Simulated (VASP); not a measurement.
# CdSe (Cadmoselite) (P6_3mc) in VASP: a series of runs

CdSe (Cadmoselite) is run at these levels: PBEsol; tasks: single point, relaxation of cell and atoms.

Program: VASP 6.6.1. These are calculated values, not measurements. Logs are shortened: lines on timing, memory, paths and dates and some standing lists are left out, and cuts for length are marked.

**Experimental background.**

A printed reference work, data compilation reports, for a bulk crystal of CdSe at 2 K: band gap 1.841 eV.

The runs below are set against these values where they give the same quantity.

## (1) The cell of the first run

It takes space group P6_3mc (No. 186, hexagonal). Conventional cell: a = 4.302 Å, b = 4.302 Å, c = 7.021 Å, α = 90.00°, β = 90.00°, γ = 120.00°. Cd (site symmetry 3m) has 4 Se at 2.63 to 2.64 Å within 3.5 Å. Se (site symmetry 3m) has 4 Cd at 2.63 to 2.64 Å within 3.5 Å.

## (2) Single point, PBEsol

Input file INCAR:

```
SYSTEM = CdSe
PREC = Accurate
ENCUT = 520
EDIFF = 1E-6
ISMEAR = -1
SIGMA = 0.05
LREAL = .FALSE.
LASPH = .TRUE.
NELM = 60
ALGO = Normal
ISIF = 2
LWAVE = .FALSE.
LCHARG = .TRUE.
GGA = PS
LELF = .TRUE.
LVHAR = .TRUE.
NBANDS = 26
```

Input file KPOINTS:

```
Automatic mesh
0
G
  7 7 4
  0 0 0
```

Input file POSCAR:

```
CdSe
1.0
    4.3021207552      0.0000000000      0.0000000000
   -2.1510603776      3.7257458642      0.0000000000
    0.0000000000      0.0000000000      7.0211270572
Cd Se
2 2
Direct
    0.6666666667      0.3333333333     -0.0003464436
    0.3333333333      0.6666666667      0.4996535564
    0.6666666667      0.3333333333      0.3753464436
    0.3333333333      0.6666666667      0.8753464436
```

Potentials or basis: VASP PAW PBE potentials, release 64 (Cd, Se).

Run with:

```
$ cat potpaw_PBE.64/Cd/POTCAR potpaw_PBE.64/Se/POTCAR > POTCAR
$ mpirun -np 1 vasp_std > vasp.out
```

OUTCAR:

```text
SYSTEM = CdSe
   PREC = Accurate
   ENCUT = 520
   EDIFF = 1E-6
   ISMEAR = -1
   LREAL = .FALSE.
   LASPH = .TRUE.
   NELM = 60
   ISIF = 2
   GGA = PS

 ion  position               nearest neighbor table
   1  0.667  0.333  1.000-   4 2.63   4 2.63   4 2.63   3 2.64
   2  0.333  0.667  0.500-   3 2.63   3 2.63   3 2.63   4 2.64
   3  0.667  0.333  0.375-   2 2.63   2 2.63   2 2.63   1 2.64
   4  0.333  0.667  0.875-   1 2.63   1 2.63   1 2.63   2 2.64

  LATTYP: Found a hexagonal cell.
 ALAT       =     4.3021207552
 C/A-ratio  =     1.6320153377

  Lattice vectors:

 A1 = (   4.3021207552,   0.0000000000,   0.0000000000)
 A2 = (  -2.1510603776,   3.7257458642,   0.0000000000)
 A3 = (   0.0000000000,   0.0000000000,   7.0211270572)

Analysis of symmetry for initial positions (statically):
=====================================================================
 Subroutine PRICEL returns:
 Original cell was already a primitive cell.

 Routine SETGRP: Setting up the symmetry group for a
 hexagonal supercell.

 Subroutine GETGRP returns: Found 12 space group operations
 (whereof  6 operations were pure point group operations)
 out of a pool of 24 trial point group operations.

The static configuration has the point symmetry C_3v.
 The point group associated with its full space group is C_6v.

Analysis of symmetry for dynamics (positions and initial velocities):
=====================================================================
 Subroutine PRICEL returns:
 Original cell was already a primitive cell.

 Routine SETGRP: Setting up the symmetry group for a
 hexagonal supercell.

 Subroutine GETGRP returns: Found 12 space group operations
 (whereof  6 operations were pure point group operations)
 out of a pool of 24 trial point group operations.

The dynamic configuration has the point symmetry C_3v.
 The point group associated with its full space group is C_6v.

 Subroutine INISYM returns: Found 12 space group operations
 (whereof  6 operations are pure point group operations),
 and found     1 'primitive' translations

----------------------------------------------------------------------------------------

                                     Primitive cell

  volume of cell :     112.5389

  direct lattice vectors                    reciprocal lattice vectors
[... 88 lines left out ...]
   ENCUT  =  520.0 eV  38.22 Ry    6.18 a.u.   8.00  8.00 13.05*2*pi/ulx,y,z
   NELM   =     60;   NELMIN=  2; NELMDL= -5     # of ELM steps
   EDIFF  = 0.1E-05   stopping-criterion for ELM
   LREAL  =      F    real-space projection
   EDIFFG = 0.1E-04   stopping-criterion for IOM
   NSW    =      0    number of steps for IOM
   IBRION =     -1    ionic relax: 0-MD 1-quasi-New 2-CG
   NFREE  =      0    steps in history (QN), initial steepest desc. (CG)
   ISIF   =      2    stress and relaxation
   ISYM   =      2    0-nonsym 1-usesym 2-fastsym
   POTIM  = 0.5000    time-step for ionic-motion
   TEBEG  =    0.0;   TEEND  =   0.0 temperature during run
   PSTRESS=    0.0 pullay stress
   NELECT =      36.0000    total number of electrons
   NUPDOWN=      -1.0000    fix difference up-down
   EMIN   =  10.00;   EMAX   =-10.00  energy-range for DOS
   EFERMI =   0.00;   METHOD = LEGACY
   ISMEAR =    -1;   SIGMA  =   0.05  broadening in eV -4-tet -1-fermi 0-gaus
   EFERMI_NEDOS =   21; number of points for ismear=-14 and -15
   IALGO  =     38    algorithm
   IMIX   =      4    mixing-type and parameters
     AMIX     =   0.40;   BMIX     =  1.00
     AMIX_MAG =   1.60;   BMIX_MAG =  1.00
  volume/ion in A,a.u.               =      28.13       189.86
  Fermi-wavevector in a.u.,A,eV,Ry     =   1.119631  2.115795 17.055893  1.253573
  Thomas-Fermi vector in A             =   2.256271
   LORBIT       =      0    0 simple, 1 ext, 2 COOP (PROOUT), +10 PAW based schemes
   GGA     = PS    functional components
   LHFCALC =     F    Hartree Fock is set to
   AEXX    =    0.0000 exact exchange contribution
   IVDW    =     0    specifies the selected vdW correction
   LEPSILON=     F    determine dielectric tensor
   LRPA    =     F    only Hartree local field effects (RPA)
 non-spin polarized calculation
  energy-cutoff  :      520.00
  volume of cell :      112.54
 maximum number of plane-waves:      3044
 NGX is ok and might be reduce to    32
   NGX = 15   NGY = 15   NGZ = 27

 number of electron      35.9999998 magnetization

 Free energy of the ion-electron system (eV)
  ---------------------------------------------------
  ext. energy  EPLUGINS =         0.00000000
  ---------------------------------------------------
  free energy    TOTEN  =       -12.34988662 eV

  energy without entropy =      -12.34983070  energy(sigma->0) =      -12.34985866

 E-fermi :   1.1148     XC(G=0):  -9.0901

 val. band max:        0.8162374921   @ k =   0.0000   0.0000   0.0000
 cond. band min:       1.3557223149   @ k =   0.0000   0.0000   0.0000
 fundamental gap:      0.5394848229
 Fermi energy:         1.1147963863

 k-point     1 :       0.0000    0.0000    0.0000
  band No.  band energies     occupation
      1     -11.8141      2.00000
      2     -11.4289      2.00000
      3      -7.0914      2.00000
      4      -7.0843      2.00000
      5      -7.0843      2.00000
      6      -7.0158      2.00000
[... 685 lines left out ...]
     25       8.7929      0.00000
     26       8.7929      0.00000

------------------------ aborting loop because EDIFF is reached ----------------------------------------

  FORCE on cell =-STRESS in cart. coord.  units (eV):
  Direction    XX          YY          ZZ          XY          YZ          ZX
  --------------------------------------------------------------------------------------
  -------------------------------------------------------------------------------------
  Total        0.2340190      0.2340190      0.2374475      0.0000000      0.0000000      0.0000000
  in kB        3.3316480      3.3316480      3.3804580      0.0000000      0.0000000      0.0000000
  external PRESSURE =       3.3479180 kB  Pullay stress =       0.0000000 kB

 VOLUME and BASIS-vectors are now :
 -----------------------------------------------------------------------------
  energy-cutoff  :      520.00
  volume of cell :      112.54
      direct lattice vectors                 reciprocal lattice vectors
     4.302120755  0.000000000  0.000000000     0.232443499  0.134201317  0.000000000
    -2.151060378  3.725745864  0.000000000     0.000000000  0.268402633  0.000000000
     0.000000000  0.000000000  7.021127057     0.000000000  0.000000000  0.142427276

 POSITION                                       TOTAL-FORCE (eV/Angst)
 -----------------------------------------------------------------------------------
      2.15106      1.24192      7.01869        -0.000000      0.000000      0.000610
     -0.00000      2.48383      3.50813         0.000000     -0.000000      0.000610
      2.15106      1.24192      2.63536         0.000000      0.000000     -0.000610
     -0.00000      2.48383      6.14592        -0.000000      0.000000     -0.000610
 -----------------------------------------------------------------------------------
    total drift:                               -0.000000     -0.000000      0.000293

  FREE ENERGIE OF THE ION-ELECTRON SYSTEM (eV)
  ---------------------------------------------------
  free  energy   TOTEN  =       -12.3498866234 eV

  energy  without entropy=      -12.3498306996  energy(sigma->0) =      -12.34985866
```

OSZICAR:

```text
N       E                     dE             d eps       ncg     rms          rms(c)
DAV:   1     0.239252075797E+03    0.23925E+03   -0.16956E+04  1248   0.124E+03
DAV:   2    -0.340797621190E+00   -0.23959E+03   -0.23164E+03  1370   0.308E+02
DAV:   3    -0.130049005492E+02   -0.12664E+02   -0.12594E+02  1492   0.710E+01
DAV:   4    -0.131094310285E+02   -0.10453E+00   -0.10443E+00  1362   0.606E+00
DAV:   5    -0.131100542137E+02   -0.62319E-03   -0.62312E-03  1452   0.458E-01    0.843E+00
DAV:   6    -0.123906798520E+02    0.71937E+00   -0.13158E+00  1596   0.121E+01    0.673E+00
DAV:   7    -0.123538857858E+02    0.36794E-01   -0.47430E-01  1316   0.359E+00    0.282E+00
DAV:   8    -0.123503370311E+02    0.35488E-02   -0.52176E-02  1308   0.236E+00    0.354E-01
DAV:   9    -0.123497947010E+02    0.54233E-03   -0.71105E-03  1408   0.100E+00    0.106E-01
DAV:  10    -0.123498344320E+02   -0.39731E-04   -0.68856E-04  1318   0.279E-01    0.607E-02
DAV:  11    -0.123498968460E+02   -0.62414E-04   -0.17960E-04  1330   0.904E-02    0.285E-02
DAV:  12    -0.123498849288E+02    0.11917E-04   -0.46045E-05  1372   0.751E-02    0.962E-03
DAV:  13    -0.123498876084E+02   -0.26795E-05   -0.12863E-05  1304   0.159E-02    0.955E-03
DAV:  14    -0.123498865877E+02    0.10206E-05   -0.24318E-06  1122   0.122E-02    0.387E-03
DAV:  15    -0.123498866234E+02   -0.35675E-07   -0.24586E-07   648   0.272E-03
   1 F= -.12349887E+02 E0= -.12349859E+02  d E =-.559238E-04
```

stdout:

```text
POSCAR found type information on POSCAR CdSe
 POSCAR found :  2 types and       4 ions
 scaLAPACK will be used
 -----------------------------------------------------------------------------
|                                                                             |
|                                                                             |
|     You enforced a specific xc type in the INCAR file but a different       |
|     I HOPE YOU KNOW WHAT YOU ARE DOING!                                     |
|                                                                             |
 -----------------------------------------------------------------------------

 LDA part: xc-table for (Slater+PW92), standard interpolation
 POSCAR, INCAR and KPOINTS ok, starting setup
 FFT: planning ... GRIDC
 FFT: planning ... GRID_SOFT
 FFT: planning ... GRID
 WAVECAR not read
 entering main loop
```

Wall time 52 s (1 thread of Intel Xeon Platinum 8259CL at 2.50GHz (Skylake/Cascade Lake), shared host); peak memory 0.25 GiB.

Results:

```yaml
Free_energy: -12.3499 eV
Pressure: 0.3 GPa
Band_gap_on_the_k_mesh: 0.54 eV, direct
```

Caveat: the PAW data sets were made with another functional, which shifts forces and pressure a little.

[end of part 1 of 2]
